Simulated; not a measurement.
**PbO2: properties at the relaxed cell**

Aim: for PbO2, fit an equation of state.

Computed with an electronic-structure code (DFT PBEsol, scalar-relativistic, plane waves, PAW, unless a step's input says otherwise).

## Step 1: Starting point

Symmetry: P4_2/mnm, No. 136, tetragonal system. Conventional cell: a = 4.997 Å, b = 4.997 Å, c = 3.411 Å, α = 90.00°, β = 90.00°, γ = 90.00°. Around Pb (site symmetry mmm) lie 6 O at 2.17 to 2.18 Å. Around O (site symmetry m2m) lie 3 Pb at 2.17 to 2.18 Å.

As a file:

```
Pb O
1.0
     4.99732    0.00000    0.00000
     0.00000    4.99732    0.00000
     0.00000    0.00000    3.41148
Pb O
2 4
Direct
  0.00000 0.00000 0.00000
  0.50000 0.50000 0.50000
  0.30762 0.30762 0.00000
  0.19238 0.80762 0.50000
  0.69238 0.69238 0.00000
  0.80762 0.19238 0.50000
```

This cell was relaxed beforehand with the same method: volume 14.20 Å³/atom, gap on the mesh none (metal).

## Step 2: Volume × 0.97

File input.yaml:

```yaml
crystal:
  lattice:
    - [4.9468395241, 0.0, 0.0]
    - [0.0, 4.9468395241, 0.0]
    - [0.0, 0.0, 3.3770175789]
  atoms:
    - { symbol: Pb, position: [0.0, 0.0, 0.0] }
    - { symbol: Pb, position: [0.5, 0.5, 0.5] }
    - { symbol: O, position: [0.3076244527, 0.3076244527, 0.0] }
    - { symbol: O, position: [0.1923755473, 0.8076244527, 0.5] }
    - { symbol: O, position: [0.6923755473, 0.6923755473, 0.0] }
    - { symbol: O, position: [0.8076244527, 0.1923755473, 0.5] }
basis:
  ecutwfc: 420
kpoints:
  mp_grid: { grid: [8, 8, 10] }
hamiltonian:
  xc: pbesol
scf:
  occupations: { method: gaussian, width: 0.1 }
output:
  forces: true
  stress: true
  eigenvalues: true
relax:
  adjacent_minimum: "off"
  f_tol: 0.01
  max_steps: 30
  cell: { stress_tol: 0.1, fix: [volume] }
```

Started as:

```sh
$ dft run input.yaml --threads 1 --pin off --max-ram 2560MiB --backend cpu --events-out ev --progress --plain --runs-dir out
```

## Step 3: The cell scaled to 1.03 of its volume

input.yaml: that of step 2 with these lines changed.

```diff
@@ -2,5 +2,5 @@
   lattice:
-    - [4.9468395241, 0.0, 0.0]
-    - [0.0, 4.9468395241, 0.0]
-    - [0.0, 0.0, 3.3770175789]
+    - [5.0468026084, 0.0, 0.0]
+    - [0.0, 5.0468026084, 0.0]
+    - [0.0, 0.0, 3.4452585419]
   atoms:
```

## Step 4: Volume × 0.94

File input.yaml:

```yaml
crystal:
  lattice:
    - [4.8760172607, 0.0, 0.0]
    - [0.0, 4.8760172607, 0.0]
    - [0.0, 0.0, 3.3683298664]
  atoms:
    - { symbol: Pb, position: [0.0, 0.0, 0.0] }
    - { symbol: Pb, position: [0.5, 0.5, 0.5] }
    - { symbol: O, position: [0.3072071744, 0.3072071744, 0.0] }
    - { symbol: O, position: [0.1927928256, 0.8072071744, 0.5] }
    - { symbol: O, position: [0.6927928256, 0.6927928256, 0.0] }
    - { symbol: O, position: [0.8072071744, 0.1927928256, 0.5] }
basis:
  ecutwfc: 420
kpoints:
  mp_grid: { grid: [8, 8, 10] }
hamiltonian:
  xc: pbesol
scf:
  occupations: { method: gaussian, width: 0.1 }
output:
  forces: true
  stress: true
  eigenvalues: true
relax:
  adjacent_minimum: "off"
  f_tol: 0.01
  max_steps: 30
  cell: { stress_tol: 0.1, fix: [volume] }
```

## Step 5: The cell scaled to 1.06 of its volume

File input.yaml:

```yaml
crystal:
  lattice:
    - [5.1171069463, 0.0, 0.0]
    - [0.0, 5.1171069463, 0.0]
    - [0.0, 0.0, 3.4488484345]
  atoms:
    - { symbol: Pb, position: [0.0, 0.0, 0.0] }
    - { symbol: Pb, position: [0.5, 0.5, 0.5] }
    - { symbol: O, position: [0.3082733376, 0.3082733376, 0.0] }
    - { symbol: O, position: [0.1917266624, 0.8082733376, 0.5] }
    - { symbol: O, position: [0.6917266624, 0.6917266624, 0.0] }
    - { symbol: O, position: [0.8082733376, 0.1917266624, 0.5] }
basis:
  ecutwfc: 420
kpoints:
  mp_grid: { grid: [8, 8, 10] }
hamiltonian:
  xc: pbesol
scf:
  occupations: { method: gaussian, width: 0.1 }
output:
  forces: true
  stress: true
  eigenvalues: true
  write_density: true
  write_potential: true
  elf: true
  volumetric_format: npy
relax:
  adjacent_minimum: "off"
  f_tol: 0.01
  max_steps: 30
  cell: { stress_tol: 0.1, fix: [volume] }
```

## Step 6: The cell scaled to 0.91 of its volume

File input.yaml:

```yaml
crystal:
  lattice:
    - [4.8036772288, 0.0, 0.0]
    - [0.0, 4.8036772288, 0.0]
    - [0.0, 0.0, 3.3597811312]
  atoms:
    - { symbol: Pb, position: [0.0, 0.0, 0.0] }
    - { symbol: Pb, position: [0.5, 0.5, 0.5] }
    - { symbol: O, position: [0.3070491616, 0.3070491616, 0.0] }
    - { symbol: O, position: [0.1929508384, 0.8070491616, 0.5] }
    - { symbol: O, position: [0.6929508384, 0.6929508384, 0.0] }
    - { symbol: O, position: [0.8070491616, 0.1929508384, 0.5] }
basis:
  ecutwfc: 420
kpoints:
  mp_grid: { grid: [8, 8, 10] }
hamiltonian:
  xc: pbesol
scf:
  occupations: { method: gaussian, width: 0.1 }
output:
  forces: true
  stress: true
  eigenvalues: true
relax:
  adjacent_minimum: "off"
  f_tol: 0.01
  max_steps: 30
  cell: { stress_tol: 0.1, fix: [volume] }
```

## Step 7: Point at V/V0 = 1.10

File input.yaml:

```yaml
crystal:
  lattice:
    - [5.2013594859, 0.0, 0.0]
    - [0.0, 5.2013594859, 0.0]
    - [0.0, 0.0, 3.4639863754]
  atoms:
    - { symbol: Pb, position: [0.0, 0.0, 0.0] }
    - { symbol: Pb, position: [0.5, 0.5, 0.5] }
    - { symbol: O, position: [0.3091625459, 0.3091625459, 0.0] }
    - { symbol: O, position: [0.1908374541, 0.8091625459, 0.5] }
    - { symbol: O, position: [0.6908374541, 0.6908374541, 0.0] }
    - { symbol: O, position: [0.8091625459, 0.1908374541, 0.5] }
basis:
  ecutwfc: 420
kpoints:
  mp_grid: { grid: [8, 8, 10] }
hamiltonian:
  xc: pbesol
scf:
  occupations: { method: gaussian, width: 0.1 }
output:
  forces: true
  stress: true
  eigenvalues: true
relax:
  adjacent_minimum: "off"
  f_tol: 0.01
  max_steps: 30
  cell: { stress_tol: 0.1, fix: [volume] }
```

## Step 8: Point at V/V0 = 0.88

File input.yaml:

```yaml
crystal:
  lattice:
    - [4.728414641, 0.0, 0.0]
    - [0.0, 4.728414641, 0.0]
    - [0.0, 0.0, 3.3532721075]
  atoms:
    - { symbol: Pb, position: [0.0, 0.0, 0.0] }
    - { symbol: Pb, position: [0.5, 0.5, 0.5] }
    - { symbol: O, position: [0.3071782227, 0.3071782227, 0.0] }
    - { symbol: O, position: [0.1928217773, 0.8071782227, 0.5] }
    - { symbol: O, position: [0.6928217773, 0.6928217773, 0.0] }
    - { symbol: O, position: [0.8071782227, 0.1928217773, 0.5] }
basis:
  ecutwfc: 420
kpoints:
  mp_grid: { grid: [8, 8, 10] }
hamiltonian:
  xc: pbesol
scf:
  occupations: { method: gaussian, width: 0.1 }
output:
  forces: true
  stress: true
  eigenvalues: true
relax:
  adjacent_minimum: "off"
  f_tol: 0.01
  max_steps: 30
  cell: { stress_tol: 0.1, fix: [volume] }
```

(Steps that only read results are left out.)

**Question.** What will these runs give? Wanted: equilibrium volume of the fit; bulk modulus.

**Answer**, as computed:

| quantity | value |
| --- | --- |
| equilibrium volume of the fit | 14.21 Å³/atom |
| bulk modulus | 123 GPa |
| its pressure derivative | 5.7 |

What this shows: The fit puts the minimum at 14.21 Å³/atom with B = 123 GPa and B' = 5.7. Spin-orbit coupling is left out, which matters for the bands of Pb.

**Sources of the measured values.**

Reference works give two Pb–O bonds of 2.154 Å and four of 2.167 Å in the bulk crystal [2]. An older compiled distance of 2.16 Å [1] does not separate the two kinds. The compiled molar volume is 25.02 cm³ per mole of PbO₂ [3], which corresponds to a density of about 9.6 g/cm³. The compiled density of 9.64 g/cm³ [4] lies close to this; an older handbook figure of 9.375 g/cm³ at 298 K [5] is about 2% too low and is doubtful. Lead dioxide is commonly oxygen-deficient, so these compiled data can check a calculated structure but are not fine tests.

The core levels come from X-ray photoemission on electrodeposited films. On PVDF-coated carbon cloth, with the surface partly reduced to Pb(II), the fitted Pb(IV) 4f₇/₂ component lies at 136.71 eV and lattice O 1s at 528.7 eV, with C 1s set to 284.8 eV [6]. An SDS-modified film on titania nanotubes gives Pb 4f peaks at about 137.08 and 141.97 eV and lattice O 1s at 528.5 eV, with C 1s at 284.6 eV [7]. That paper interchanges the spin-orbit labels; the lower peak is 4f₇/₂.

On a common C 1s scale the O 1s energies coincide, but the Pb 4f₇/₂ energies differ by about 0.6 eV, perhaps because only the first study separates out a Pb(II) component. The 4f splitting of 4.89 eV [7] is independent of the energy reference and is the safest comparison; absolute binding energies also require core-hole relaxation in the calculation.

Sources

[1] a printed reference work, on interionic distances and crystal radii in ionic crystals
[2] a printed reference work, on interatomic distances in binary inorganic crystal structures
[3] a printed reference work, on High-pressure olivine to spinel transformations in oxides
[4] a printed reference work, on properties of lead minerals and lead oxides
[5] a printed reference work, on physical and thermodynamic data of inorganic compounds
[6] "Fabrication of PbO2/PVDF/CC Composite and Employment for the Removal of Methyl Orange" (2023, doi:10.3390/polym15061462)
[7] "Development of SDS-Modified PbO2 Anode Material Based on Ti3+ Self-Doping Black TiO2NTs Substrate as a Conductive Interlayer for Enhanced Electrocatalytic Oxidation of Methylene Blue" (2023, doi:10.3390/molecules28196993)
